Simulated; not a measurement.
# AlN: relaxation and set-up runs

The task: find the equilibrium structure of AlN, then run the references that a scan would need.

Program: an electronic-structure code. Level of theory: DFT LDA, scalar-relativistic, plane waves, PAW. These are calculated values, not measurements.

**The experiment to reproduce.**

A printed reference work, monograph reports, for a bulk crystal of AlN: lattice constant a 3.11197 ± 0.00002 Å.

From “Self-assembly of well-separated AlN nanowires directly on sputtered metallic TiN films”, 2019, arxiv:1910.07391, for a bulk crystal of AlN: lattice constant c 4.9808 Å.

The results are compared with them further down.

**1. Starting point**

The structure is hexagonal, space group P6_3mc (No. 186). The conventional cell has a = 3.111 Å, b = 3.111 Å, c = 4.978 Å, α = 90.00°, β = 90.00°, γ = 120.00°. Around Al (site symmetry 3m) lie 4 N at 1.89 to 1.92 Å. N (site symmetry 3m) is surrounded by 4 Al at 1.89 to 1.92 Å.

As a file:

```
CELL_PARAMETERS angstrom
3.11100 0.00000 0.00000
-1.55550 2.69421 0.00000
0.00000 0.00000 4.97800
ATOMIC_POSITIONS crystal
Al 0.33333 0.66667 0.00000
Al 0.66667 0.33333 0.50000
N 0.33333 0.66667 0.38500
N 0.66667 0.33333 0.88500
```

The structure comes from the Crystallography Open Database.

**2. A first look at the start**

input.yaml reads:

```yaml
crystal:
  lattice:
    - [3.1110021516, 0.0, 0.0]
    - [-1.5555010758, 2.6942068945, 0.0]
    - [0.0, 0.0, 4.978]
  atoms:
    - { symbol: Al, position: [0.3333333333, 0.6666666667, 0.0] }
    - { symbol: Al, position: [0.6666666667, 0.3333333333, 0.5] }
    - { symbol: "N", position: [0.3333333333, 0.6666666667, 0.385] }
    - { symbol: "N", position: [0.6666666667, 0.3333333333, 0.885] }
basis:
  ecutwfc: 420
kpoints:
  mp_grid: { grid: [6, 6, 4] }
hamiltonian:
  xc: lda
  pseudopotentials: { kind: paw, paw: { folder: soft_1 } }
scf:
  occupations: { method: gaussian, width: 0.1 }
output:
  forces: true
  stress: true
  eigenvalues: true
```

On the command line:

```
dft run input.yaml --threads 1 --pin off --max-ram 3072MiB --backend cpu --events-out ev --progress --plain --runs-dir out
```

The log of the run:

```text
Warning: <dir> the record states the generating functional pbe (its physics header spells it `PBE`), which answers neither for hamiltonian.xc's functional nor for the lda family's — results may be inconsistent (PPs are generated against a specific XC)
Warning: <dir> the record states the generating functional pbe (its physics header spells it `PBE`), which answers neither for hamiltonian.xc's functional nor for the lda family's — results may be inconsistent (PPs are generated against a specific XC)
Warning: RAYON_NUM_THREADS=1 ignored (pool sized by the plan → 1); use --threads N
Engine: dft, aarch64-unknown-linux-gnu
Pseudopotentials: kind: paw
Pseudopotential: Al, paw, valence charge 3, recommended cutoff 420 eV (normal), <dir>
Pseudopotential: N, paw, valence charge 5, recommended cutoff 420 eV (normal), <dir>
Functional definition: SPW92
  exchange = slater_x
  correlation = pw_c
Crystal: 4 atoms, lattice volume = 41.724 Å³
Basis set: ecut = 420 eV, 809 PW (Γ)
Bands: 12, of which v1, the nominal top of the filled ones, is band 8 counted from 1 (7 counted from 0)
Symmetry: 12 space group operations
Space group: P63mc (ITA 186), of the structure as read, at distance tolerance 3.5e-5 Å
k-points: 21 of 144 (time reversal used)
Non-local potential: Al, projectors of the file, l = 0: 2, l = 1: 2, l = 2: 1
Non-local potential: N, projectors of the file, l = 0: 2, l = 1: 2, l = 2: 1
PAW form: soft (Blöchl's): semilocal exchange-correlation on the pseudo side does not see the compensation charge
PAW frozen core: Al, regenerated for the run's functional, and the local potential with it (the file was generated under x = pbe(κ = 0.804, μ = 0.2195149727645171), c = pbe(β = 0.06672455060314922))
PAW frozen core: N, regenerated for the run's functional, and the local potential with it (the file was generated under x = pbe(κ = 0.804, μ = 0.2195149727645171), c = pbe(β = 0.06672455060314922))
PAW one-centre angular grid: Al, 110 points (default); XC on 64 Gauss nodes
PAW one-centre angular grid: N, 110 points (default); XC on 64 Gauss nodes
Initial density: superposition of atomic densities (chi_scale 0.1, normalization cell, long waves kept (reshape's long-wave potential 0.00 eV rms))
Initial wavefunctions: pseudopotential atomic-orbital guess
Functional: x = slater, c = lda
SCF iter   1: F=—  HF=-1782.656667 eV  |F-HF|=—  |Δ(HF+E_count)|=         —  Δρ=1.34e-1  dr2=9.10e0  ethr=3.10e-3  ⟨swp⟩=5.2  Hψ=1527  notcnv=0
preconditioner: auto → none  [insulator: Δε(μ)=5.549 eV  Ē_g=14.178 eV  σ=0.100 eV  W_gap=1.00  n_scr=2 (ndim 8)  ℏωp=23.0 eV  f_vac=0.000  D(μ)=0.00/eV (n_scr^D=0)  ε∞_Penn≈3.6]
SCF iter   2: F=—  HF=-1779.831988 eV  |F-HF|=—  |Δ(HF+E_count)|=    2.82e0  Δρ=3.45e-2  dr2=3.36e-1  ethr=3.10e-3  ⟨swp⟩=2.9  Hψ=735  notcnv=0
SCF iter   3: F=—  HF=-1779.711976 eV  |F-HF|=—  |Δ(HF+E_count)|=   1.20e-1  Δρ=1.29e-2  dr2=4.04e-2  ethr=2.10e-3  ⟨swp⟩=1.0  Hψ=284  notcnv=0
SCF iter   4: F=—  HF=-1779.696312 eV  |F-HF|=—  |Δ(HF+E_count)|=   1.57e-2  Δρ=4.48e-4  dr2=5.83e-5  ethr=2.52e-4  ⟨swp⟩=1.0  Hψ=252  notcnv=0
SCF iter   5: F=—  HF=-1779.696316 eV  |F-HF|=—  |Δ(HF+E_count)|=   3.53e-6  Δρ=4.18e-5  dr2=3.91e-7  ethr=3.64e-7  ⟨swp⟩=2.0  Hψ=396  notcnv=0
SCF iter   6: F=-1779.696316 eV  HF=-1779.696316 eV  |F-HF|=1.61e-9  |Δ(HF+E_count)|=   3.42e-8  Δρ=7.32e-6  dr2=8.12e-9  ethr=6.25e-10  ⟨swp⟩=5.5  Hψ=1352  notcnv=0
SCF 1 converged in 6 iterations: F = -1779.696316 eV  dr2 = 8.12e-9
SCF converged after 6 iterations
Free energy (F): -1779.696316 eV
Harris-Foulkes:  -1779.696316 eV  (|F-HF|=1.61e-9)
Internal energy: -1779.696316 eV  (E = F + TS)
E sigma→0 (E₀):  -1779.696316 eV
Fermi energy:    9.004556 eV
--- Per-component energies (eV) ---
  E_band       = 26.423877
  E_kinetic    = 312.124988
  E_local      = -421.764060  (includes V_loc(G=0)·N_el)
  E_nonlocal   = 92.996793
  E_hartree    = 153.523450
  E_xc         = -195.819474
  E_vxc        = -213.142491  (∫ρ·V_xc dr)
  E_paw        = -1128.996531  (= ΣΔE_a)
  E_vpaw       = -50.839867  (= ΣTr[D̂ρ^β])
  E_aug_tail   = 0.001685  (compensation charges beyond the density's cutoff)
  E_ewald      = -592.034687
  E_core_change = 0.271521  (= ΣΔE_core)
  E_smearing   = -0.000000  (= −TS)
  E_closure    = -0.000000  (closes the sum)
  Σ components = -1779.696316   (vs F -1779.696316, Δ=0.00e0)
--- Forces (eV/Å), atoms counted from 1 ---
  atom   1  Al     0.00000000    -0.00000000     0.18233121
  atom   2  Al     0.00000000     0.00000000     0.18233121
  atom   3  N     -0.00000000     0.00000000    -0.18227915
  atom   4  N      0.00000000    -0.00000000    -0.18227915
  max |Σ_I F_I| component: 1.04e-4 eV/Å
--- Stress (GPa, compression-positive) ---
       -3.881147       0.000000       0.000000
        0.000000      -3.881147       0.000000
        0.000000       0.000000      -5.385020
  P = ⅓ Tr σ = -4.3824 GPa (-43.824 kbar)
--- Band table (eV; the first three rows and the last of 21) ---
  k-point 0: bands = ["-8.1643", "-5.9492", "0.8447", "5.9679", "5.9679", "6.6223", "6.6223", "6.9155", "11.0936", "13.4217", "17.3859", "17.8105"]
  k-point 1: bands = ["-7.9227", "-6.4025", "1.6646", "5.7033", "6.0589", "6.0589", "6.5215", "6.5215", "12.0433", "13.5584", "17.0340", "17.7855"]
  k-point 2: bands = ["-7.2564", "-7.2564", "3.5599", "3.5599", "6.2852", "6.2852", "6.2852", "6.2852", "13.3048", "13.3048", "17.0284", "17.0284"]
  k-point 20: bands = ["-5.5340", "-5.5340", "1.9820", "1.9820", "2.9499", "2.9499", "6.0884", "6.0884", "14.1729", "14.1729", "14.5423", "14.5423"]
```

Wall time 0.93 s (1 thread of Arm Neoverse V2, shared host); peak memory 0.25 GiB.

The probe gives pressure -4.4 GPa, largest force 0.18 eV/Å, gap on this mesh 4.18 eV. The gap decides the next run's mesh: 9×9×6 points and a smearing of 0.02 eV.

(Continued in part 2 of 4.)
